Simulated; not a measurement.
# Ytterbium, fcc under r²SCAN: ground state and equation of state

What does r²SCAN give for ytterbium in the fcc structure? We relax it, solve it on a dense k-mesh, switch on spin-orbit coupling, then scale the cell to 7 volumes from 88 to 112 % of the relaxed one and try a fit of the equation of state. The start is ferromagnetic. The k-meshes are 10×10×10 for the relaxation; 17×17×17 for the dense run; 10×10×10 for spin-orbit coupling; 17×17×17 for the volumes. It starts from a deposited cell (COD).

Method: DFT r2SCAN, plane waves (500 eV) with PAW, scalar-relativistic; PBE-made PAW files.

## (1) The system as given

The structure is cubic, space group Fm-3m (No. 225). Conventional cell: a = 5.486 Å, b = 5.486 Å, c = 5.486 Å, α = 90.00°, β = 90.00°, γ = 90.00°. Yb (site symmetry m-3m) is surrounded by 12 Yb at 3.88 Å.

As a file:

```cif
data_structure
_symmetry_space_group_name_H-M 'Fm-3m'
_symmetry_Int_Tables_number 225
_cell_length_a 5.4862
_cell_length_b 5.4862
_cell_length_c 5.4862
_cell_angle_alpha 90.000
_cell_angle_beta 90.000
_cell_angle_gamma 90.000
_cell_volume 165.13
loop_
_atom_site_label
_atom_site_type_symbol
_atom_site_symmetry_multiplicity
_atom_site_Wyckoff_symbol
_atom_site_fract_x
_atom_site_fract_y
_atom_site_fract_z
_atom_site_occupancy
Yb1 Yb 4 a 0.00000 0.00000 0.00000 1
```

Starting moments (μB): +1.

## (2) Relaxing cell and atoms

File input.yaml:

```yaml
crystal:
  lattice:
    - [0.0, 2.7431, 2.7431]
    - [2.7431, 0.0, 2.7431]
    - [2.7431, 2.7431, 0.0]
  atoms:
    - { symbol: Yb, position: [0.0, 0.0, 0.0], spin: 1.0 }
hamiltonian:
  xc: r2scan
  pseudopotentials:
    kind: paw
    paw:
      Yb: "pseudopotentials/Yb.paw"
basis:
  ecutwfc: 500
  fft_grid_basis: typed
kpoints:
  mp_grid: { grid: [10, 10, 10], shift: [0, 0, 0] }
magnetization:
  spin_polarized: true
scf:
  occupations: { method: fermi_dirac, width: 0.05 }
relax:
  max_steps: 60
  f_tol: 0.01
  cell: {}
```

After this run come: The energy on a finer k-mesh; A two-component run at the same geometry; Equation of state: 88 %; Equation of state: 92 %; Equation of state: 96 %; Equation of state: 100 %; Equation of state: 104 %; Equation of state: 108 %; Equation of state: 112 %.

Before running it: what results should come out? Wanted: space group; conventional cell; volume; shortest distance; gap on the mesh; magnetic state; V₀, B₀, B₀′.

As calculated:

| quantity | value |
| --- | --- |
| space group (spins left aside) | Fm-3m (No. 225) |
| conventional cell | a = 5.202 Å |
| volume | 35.183 Å³/atom |
| shortest distance | 3.678 Å |
| against the deposited volume | -14.8 % (41.281 Å³/atom) |
| gap on the mesh | none (levels filled in part) |
| magnetic state | non-magnetic |
| V₀, B₀, B₀′ | 35.062 Å³/atom, 21 GPa, 3.4 |

In words: r²SCAN puts the volume 14.8 % below the deposited one. Semilocal functionals tend to let ytterbium's f shell bond, which shrinks the cell. The starting moments do not survive. Levels at the Fermi energy are filled in part, as in a metal. The total energy of the spin-orbit run lies +23.9 eV/atom from the scalar one, but the two kinds of run don't share a zero of energy: only differences within one kind count. B₀ comes out at 21 GPa.

**Sources of the measured values.**

The values below are for the bulk metal and come from reference works; they serve as general checks rather than fine tests. The cubic lattice constant is 5.4848 Å at 297 K [1] and 5.481 Å at room temperature [2], a difference of 0.004 Å. Thermal expansion makes the room-temperature cell larger than a static one by roughly 0.03 Å, far more than that difference. The density is given as 6.972 g/cm³ [3], 6.977 g/cm³ [4] and 6.98 g/cm³ [5], in keeping with these cells.

The enthalpy of atomization at 298 K is 152.009 kJ/mol [7] or 152.1 kJ/mol [10]. The standard entropy at 298 K is 59.831 J/(mol K) [7], 59.9 J/(mol K) [8] or 14.31 cal/(mol K) [6]; in common units the three agree within 0.1 J/(mol K). The first carries the label alpha [7], a name now usually kept for the hexagonal low-temperature form, but the cubic form is the stable one at 298 K, so the value probably belongs to it. The heat capacity at constant pressure is 6.39 cal/(mol K) at 298.15 K [6]. The change from the β phase to the body-centred cubic γ phase, which takes place on heating to roughly 800 °C, absorbs 1.75 kJ/mol [8].

Two sublimation enthalpies need care. The value of 36.479 kcal/mol at 0 K [6] probably belongs to the hexagonal phase, which is stable at low temperature, although it lies within 1 kJ/mol of the atomization enthalpies above. The value of 155.6 kJ/mol [9] is about 3.5 kJ/mol higher than the atomization enthalpies above; the compilations differ here, and the choice between them stays open.

Sources

[1] a printed reference work, on crystal structure data of rare earth metals
[2] a printed reference work, on close-packed crystal structures of the elements
[3] a printed reference work, on nodularising agents and rare earths for cast iron
[4] a printed reference work, on physical and magnetic constants of rare-earth metals
[5] a printed reference work, on magnetic properties of rare earth metals
[6] a printed reference work, on thermochemical properties of inorganic compounds and elements
[7] a printed reference work, on thermochemical data of inorganic substances
[8] a printed reference work, on thermodynamic properties of rare-earth metals
[9] a printed reference work, on thermodynamic data of lanthanide elements and compounds
[10] a printed reference work, on atomization energies and heats of formation in teaching

Timing: 10 timed runs behind this took 12 to 41 s of wall time each (median 14 s), on 4 threads (processor not recorded). Among them: r2SCAN equation of state (7 runs), 12 to 15 s each; r2SCAN relaxation, 22 s. This isn't a like-for-like benchmark. The program was a development build.
